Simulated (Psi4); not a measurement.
**CAM-B3LYP/cc-pVTZ run of LiH (SMILES [LiH])**

Aim: the vertical singlet–triplet gap of LiH at CAM-B3LYP/cc-pVTZ, from 2 runs. 

The results are computed with Psi4 1.11.

**Experimental background.**

Lithium hydride, LiH, free molecule: measured properties

For the X ¹Σ⁺ ground state, reference works give an equilibrium bond length of 1.596 Å [7], with 1.59535 Å [9] and 1.60 Å [10] as further compiled values. The harmonic wavenumber ω_e is 1405.6 cm⁻¹ [7] or 1405.7 cm⁻¹ [6], and the rotational constant B_e is 7.514 cm⁻¹ [7]. Taken with the bond length, this B_e fits ⁷LiH. A rotational constant given simply as B, 7.51 cm⁻¹ [8], matches B_e and not the slightly smaller constant of the vibrational ground level.

The compiled dipole moments are 5.884 D [11], 5.88 D [10] and −5.882 D [12]. The last follows a convention in which a positive sign would put the negative charge on lithium [12], so its minus sign means Li⁺H⁻.

Three lines of the A ¹Σ⁺ – X ¹Σ⁺ system of ⁷LiH were measured by laser-induced fluorescence in a cold supersonic beam, with lithium supplied by laser ablation [5]. From v″ = 0 to v′ = 3, R(0) lies at 805798.1 GHz and R(1) at 805702.4 GHz; from v″ = 1 to v′ = 6, R(0) lies at 797837.6 GHz [5]. The wavemeter's absolute accuracy was ±0.6 GHz, and the frequencies agree with earlier tabulated ones or, for untabulated lines, with values from Dunham coefficients [5]. Each is a transition between single rovibrational levels, to be compared with a calculated level difference and not with a vertical excitation energy.

The compiled energy for dissociation into gaseous atoms is 56 kcal/mol at 0 K [3], and the bond enthalpy at 298 K is 56.91 ± 0.01 kcal/mol [1]. The zero-point energy, about 2 kcal/mol, has to be added to the 0 K value before it is compared with a calculated well depth. The standard enthalpy of formation of the gas is 139.2 kJ/mol [15], which is consistent with the 298 K bond enthalpy.

The compiled electron affinity is 0.342 ± 0.012 eV [4]. Two further compiled values belong to the deuterated molecule, LiD: a first ionization energy of 7.7 ± 0.1 eV [13], and a quadrupole coupling eqQ at the deuteron of 0.033 ± 0.001 MHz, from molecular beam resonance [14]. The isotope shift of the ionization energy is well below the quoted uncertainty.

One compiled dissociation energy, 2.43 eV, is labelled as a room-temperature value [2]. The label is doubtful, since the figure matches the 0 K energy and falls below the 298 K enthalpy.

Sources

[1] a printed reference work, on ionic radii and diatomic bond strengths tables
[2] a printed reference work, on covalent bonding in s-state diatomic molecules
[3] a printed reference work, on heats of formation and dissociation energies
[4] a printed reference work, on electron affinities of molecules and radicals
[5] "A supersonic beam of cold lithium hydride molecules" (2006, arXiv:physics/0612163)
[6] a printed reference work, on ab initio calculations of small molecule properties
[7] a printed reference work, on spectroscopic constants of diatomic molecules
[8] a printed reference work, on rotational energy levels and spectroscopy of linear molecules
[9] a printed reference work, on spectroscopic constants of diatomic molecules
[10] a printed reference work, on bond lengths and dipole moments of small molecules
[11] a printed reference work, on electric dipole moments of small molecules
[12] a printed reference work, on semiempirical orbital calculations compared with observed diatomic molecules
[13] a printed reference work, on gas-phase ionization energies and ion formation enthalpies
[14] a printed reference work, on hyperfine interactions from molecular beam resonance spectroscopy
[15] a printed reference work, on thermodynamic formation data for lead, lithium, magnesium compounds

This is context; the session makes no direct comparison.

## 1. The structure to begin with

LiH: 2 atoms, total charge 0, spin state singlet. As SMILES, `[LiH]`. The bond length is the measured one.

Bond lengths: Li1–H2 1.596 Å.

## 2. Energy and gradient at CAM-B3LYP/cc-pVTZ

hli.py reads:

```python
import psi4

psi4.set_memory(1600000000)
psi4.set_num_threads(1)
psi4.core.set_output_file('psi4.out', False)

m = psi4.geometry("""
0 1
Li     0.000000     0.000000     0.000000
H      0.000000     0.000000     1.595700
symmetry c1
""")

psi4.set_options({
    'basis': 'cc-pVTZ',
    'puream': True,
    'e_convergence': 1e-09,
    'd_convergence': 1e-08,
    'scf_type': 'pk',
    'dft_radial_points': 99,
    'dft_spherical_points': 590,
})

e_tot, wfn = psi4.gradient("cam-b3lyp", return_wfn=True)
psi4.oeprop(wfn, "DIPOLE", "QUADRUPOLE", "MULLIKEN_CHARGES", title="CAM-B3LYP")
print('gradient / Eh bohr^-1')
print(e_tot.np.round(6))
print(f'energy = {wfn.energy():.10f} Eh')
```

The run is started by

```console
$ python hli.py
```

psi4.out:

```text
gradient() will perform analytic gradient computation.

   => Loading Basis Set <=

    Name: CC-PVTZ
    Role: ORBITAL
    Keyword: BASIS

         ---------------------------------------------------------
                                   SCF
                              RKS Reference
                        1 Threads,   1525 MiB Core
         ---------------------------------------------------------

  ==> Geometry <==

    Molecular point group: c1
    Full point group: C_inf_v

    Geometry (in Angstrom), charge = 0, multiplicity = 1:

       Center              X                  Y                   Z               Mass
    ------------   -----------------  -----------------  -----------------  -----------------
         LI           0.000000000000     0.000000000000    -0.200426318954     7.016003436600
         H            0.000000000000     0.000000000000     1.395273681046     1.007825032230

  Running in c1 symmetry.

  Rotational constants: A = ************  B =      7.51278  C =      7.51278 [cm^-1]
  Rotational constants: A = ************  B = 225227.49726  C = 225227.49726 [MHz]
  Nuclear repulsion =    0.994881012727956

  Charge       = 0
  Multiplicity = 1
  Electrons    = 4
  Nalpha       = 2
  Nbeta        = 2

  ==> Algorithm <==

  SCF Algorithm Type is PK.
  DIIS enabled.
  MOM disabled.
  Fractional occupation disabled.
  Guess Type is SAD.
  Energy threshold   = 1.00e-09
  Density threshold  = 1.00e-08
  Integral threshold = 1.00e-12

  ==> Primary Basis <==

  Basis Set: CC-PVTZ
    Blend: CC-PVTZ
    Number of shells: 16
    Number of basis functions: 44
    Number of Cartesian functions: 50
    Spherical Harmonics?: true
    Max angular momentum: 3

  ==> DFT Potential <==

   => LibXC <=

    Version 7.1.2

   => Composite Functional: CAM-B3LYP <=

    CAM-B3LYP Hyb-GGA Exchange-Correlation Functional

    Deriv               =              1
    GGA                 =           TRUE
    Meta                =          FALSE

    Exchange Hybrid     =           TRUE
    MP2 Hybrid          =          FALSE

   => Exchange Functionals <=

    0.3500         Becke 88 [omega = 0.3300]
    0.4600   Short-range recipe for B88 functional - erf [omega = 0.3300]

   => Exact (HF) Exchange <=

    0.4600            HF,LR [omega = 0.3300]
    0.1900               HF

   => Correlation Functionals <=

    0.1900   Vosko, Wilk & Nusair (VWN5)
    0.8100   Lee, Yang & Parr

   => LibXC Density Thresholds  <==

    XC_HYB_GGA_XC_CAM_B3LYP:  1.00E-14

   => Molecular Quadrature <=

    Radial Scheme          =       TREUTLER
    Pruning Scheme         =           NONE
    Nuclear Scheme         =       TREUTLER

    Blocking Scheme        =         OCTREE
    BS radius alpha        =              1
    Pruning alpha          =              1
    Radial Points          =             99
    Spherical Points       =            590
    Total Points           =         113145
    Total Blocks           =            939
    Max Points             =            255
    Max Functions          =             44
    Weights Tolerance      =       1.00E-15

  ==> Integral Setup <==

  Using in-core PK algorithm.
   Calculation information:
      Number of atoms:                   2
      Number of AO shells:              16
      Number of primitives:             42
      Number of atomic orbitals:        50
      Number of basis functions:        44

      Integral cutoff                 1.00e-12
      Number of threads:                 1

  Performing in-core PK
  Using 1471635 doubles for integral storage.
  We computed 9316 shell quartets total.
  Whereas there are 9316 unique shell quartets.

  Computing range-separated integrals for PK
  We computed 9316 wK shell quartets total.
  Whereas there are 9316 wK unique shell quartets.

  ==> DiskJK: Disk-Based J/K Matrices <==

    J tasked:                  Yes
    K tasked:                  Yes
    wK tasked:                 Yes
    Omega:               3.300E-01
    Memory [MiB]:             1001
    Schwarz Cutoff:          1E-12

  Cached 100.0% of DFT collocation blocks in 0.140 [GiB].

  Minimum eigenvalue in the overlap matrix is 1.1913606615E-03.
  Reciprocal condition number of the overlap matrix is 2.7243721503E-04.
    Using symmetric orthogonalization.

  ==> Pre-Iterations <==

  SCF Guess: Superposition of Atomic Densities via on-the-fly atomic UHF (no occupation information).

   -------------------------
    Irrep   Nso     Nmo
   -------------------------
     A         44      44
   -------------------------
    Total      44      44
   -------------------------

  ==> Iterations <==

                        Total Energy        Delta E     RMS |[F,P]|

   @RKS iter SAD:    -7.81737479240804   -7.81737e+00   0.00000e+00
   @RKS iter   1:    -8.03033558459646   -2.12961e-01   3.76830e-03 ADIIS/DIIS
   @RKS iter   2:    -8.06149356389062   -3.11580e-02   9.36152e-04 ADIIS/DIIS
   @RKS iter   3:    -8.06307124023217   -1.57768e-03   6.00339e-05 DIIS
   @RKS iter   4:    -8.06308807918088   -1.68389e-05   1.77306e-05 DIIS
   @RKS iter   5:    -8.06309028387428   -2.20469e-06   4.25315e-06 DIIS
   @RKS iter   6:    -8.06309048083217   -1.96958e-07   5.55135e-07 DIIS
   @RKS iter   7:    -8.06309048415385   -3.32168e-09   6.40027e-08 DIIS
   @RKS iter   8:    -8.06309048417354   -1.96927e-11   4.41236e-09 DIIS
  Energy and wave function converged.

  ==> Post-Iterations <==

   Electrons on quadrature grid:
      Ntotal   =    4.0000002346 ; deviation = 2.346e-07

    Orbital Energies [Eh]
    ---------------------

    Doubly Occupied:

       1A     -2.073287     2A     -0.252038

    Virtual:

       3A     -0.026184     4A      0.014047     5A      0.014047
       6A      0.054039     7A      0.092619     8A      0.092619
       9A      0.095157    10A      0.152183    11A      0.177018
      12A      0.177018    13A      0.177594    14A      0.177594
      15A      0.254892    16A      0.373920    17A      0.373920
      18A      0.376188    19A      0.468333    20A      0.468333
      21A      0.483841    22A      0.483841    23A      0.485665
      24A      0.485665    25A      0.492297    26A      0.573665
      27A      0.634305    28A      0.634305    29A      0.648619
      30A      0.648619    31A      0.878236    32A      1.158821
      33A      1.158821    34A      1.347023    35A      2.393990
      36A      2.830168    37A      3.442103    38A      3.442103
      39A      3.482544    40A      3.482544    41A      3.560272
      42A      4.094906    43A      4.094906    44A      4.357275

    Final Occupation by Irrep:
              A
    DOCC [     2 ]
    NA   [     2 ]
    NB   [     2 ]

  @RKS Final Energy:    -8.06309048417354

   => Energetics <=

    Nuclear Repulsion Energy =              0.9948810127279565
    One-Electron Energy =                 -12.4583904419325027
    Two-Electron Energy =                   4.9096764886164035
    DFT Exchange-Correlation Energy =      -1.5092575435854012
    Empirical Dispersion Energy =           0.0000000000000000
    VV10 Nonlocal Energy =                  0.0000000000000000
    Total Energy =                         -8.0630904841735429

Computation Completed

Properties will be evaluated at   0.000000,   0.000000,   0.000000 [a0]

Properties computed using the SCF density matrix

 Multipole Moments:

 ------------------------------------------------------------------------------------
     Multipole            Electronic (a.u.)      Nuclear  (a.u.)        Total (a.u.)
 ------------------------------------------------------------------------------------

 L = 1.  Multiply by 2.5417464519 to convert [e a0] to [Debye]
 Dipole X            :          0.0000000            0.0000000            0.0000000
 Dipole Y            :          0.0000000            0.0000000            0.0000000
 Dipole Z            :         -3.7614584            1.5004326           -2.2610258
 Magnitude           :                                                    2.2610258

 ------------------------------------------------------------------------------------

	total time  =          4 seconds =       0.07 minutes

         ------------------------------------------------------------
                                   SCF GRAD
         ------------------------------------------------------------

  ==> Geometry <==

    Molecular point group: c1
    Full point group: C_inf_v

    Geometry (in Angstrom), charge = 0, multiplicity = 1:

       Center              X                  Y                   Z               Mass
    ------------   -----------------  -----------------  -----------------  -----------------
         LI           0.000000000000     0.000000000000    -0.200426318954     7.016003436600
         H            0.000000000000     0.000000000000     1.395273681046     1.007825032230

  Nuclear repulsion =    0.994881012727956

  ==> Basis Set <==

  Basis Set: CC-PVTZ
    Blend: CC-PVTZ
    Number of shells: 16
    Number of basis functions: 44
    Number of Cartesian functions: 50
    Spherical Harmonics?: true
    Max angular momentum: 3

  ==> DirectJKGrad: Integral-Direct SCF Gradients <==

    Gradient:                    1
    J tasked:                  Yes
    K tasked:                  Yes
    wK tasked:                 Yes
    Omega:               3.300E-01
    Integrals threads:           1
    Schwarz Cutoff:          1E-12

  ==> DFT Potential <==

   => LibXC <=

    Version 7.1.2

   => Composite Functional: CAM-B3LYP <=

    CAM-B3LYP Hyb-GGA Exchange-Correlation Functional

    Deriv               =              1
    GGA                 =           TRUE
    Meta                =          FALSE

    Exchange Hybrid     =           TRUE
    MP2 Hybrid          =          FALSE

   => Exchange Functionals <=

    0.3500         Becke 88 [omega = 0.3300]
    0.4600   Short-range recipe for B88 functional - erf [omega = 0.3300]

   => Exact (HF) Exchange <=

    0.4600            HF,LR [omega = 0.3300]
    0.1900               HF

   => Correlation Functionals <=

    0.1900   Vosko, Wilk & Nusair (VWN5)
    0.8100   Lee, Yang & Parr

   => LibXC Density Thresholds  <==

    XC_HYB_GGA_XC_CAM_B3LYP:  1.00E-14

   => Molecular Quadrature <=

    Radial Scheme          =       TREUTLER
    Pruning Scheme         =           NONE
    Nuclear Scheme         =       TREUTLER

    Blocking Scheme        =         OCTREE
    BS radius alpha        =              1
    Pruning alpha          =              1
    Radial Points          =             99
    Spherical Points       =            590
    Total Points           =         113145
    Total Blocks           =            939
    Max Points             =            255
    Max Functions          =             44
    Weights Tolerance      =       1.00E-15

  -Total Gradient:
     Atom            X                  Y                   Z
    ------   -----------------  -----------------  -----------------
       1        0.000000000000     0.000000000000    -0.001223644123
       2        0.000000000000     0.000000000000     0.001223552645

	total time  =          2 seconds =       0.03 minutes

Properties will be evaluated at   0.000000,   0.000000,   0.000000 [a0]

Properties computed using the CAM-B3LYP density matrix

 Multipole Moments:

 ------------------------------------------------------------------------------------
     Multipole            Electronic (a.u.)      Nuclear  (a.u.)        Total (a.u.)
 ------------------------------------------------------------------------------------

 L = 1.  Multiply by 2.5417464519 to convert [e a0] to [Debye]
 Dipole X            :          0.0000000            0.0000000            0.0000000
 Dipole Y            :          0.0000000            0.0000000            0.0000000
 Dipole Z            :         -3.7614584            1.5004326           -2.2610258
 Magnitude           :                                                    2.2610258

 L = 2.  Multiply by 1.3450342976 to convert [e a0^2] to [Debye ang]
 Quadrupole XX       :         -4.0847731            0.0000000           -4.0847731
 Quadrupole XY       :          0.0000000            0.0000000            0.0000000
 Quadrupole XZ       :          0.0000000            0.0000000            0.0000000
 Quadrupole YY       :         -4.0847731            0.0000000           -4.0847731
 Quadrupole YZ       :          0.0000000            0.0000000            0.0000000
 Quadrupole ZZ       :        -14.3413815            7.3824651           -6.9589164
 Traceless XX        :          3.4188695           -2.4608217            0.9580478
 Traceless YY        :          3.4188695           -2.4608217            0.9580478
 Traceless ZZ        :         -6.8377389            4.9216434           -1.9160955

 ------------------------------------------------------------------------------------
  Mulliken Charges: (a.u.)
   Center  Symbol    Alpha    Beta     Spin     Total
       1    LI     1.45599  1.45599  0.00000  0.08801
       2     H     0.54401  0.54401  0.00000 -0.08801

   Total alpha =  2.00000, Total beta =  2.00000, Total charge =  0.00000
```

On the terminal:

```text
gradient / Eh bohr^-1
[[ 0.        0.       -0.001224]
 [ 0.        0.        0.001224]]
energy = -8.0630904842 Eh
```

Wall time 7.8 s (1 thread of AMD EPYC 7R43 (Zen 3), shared host); peak memory 0.44 GiB.

(Part 1 of 2 ends here.)
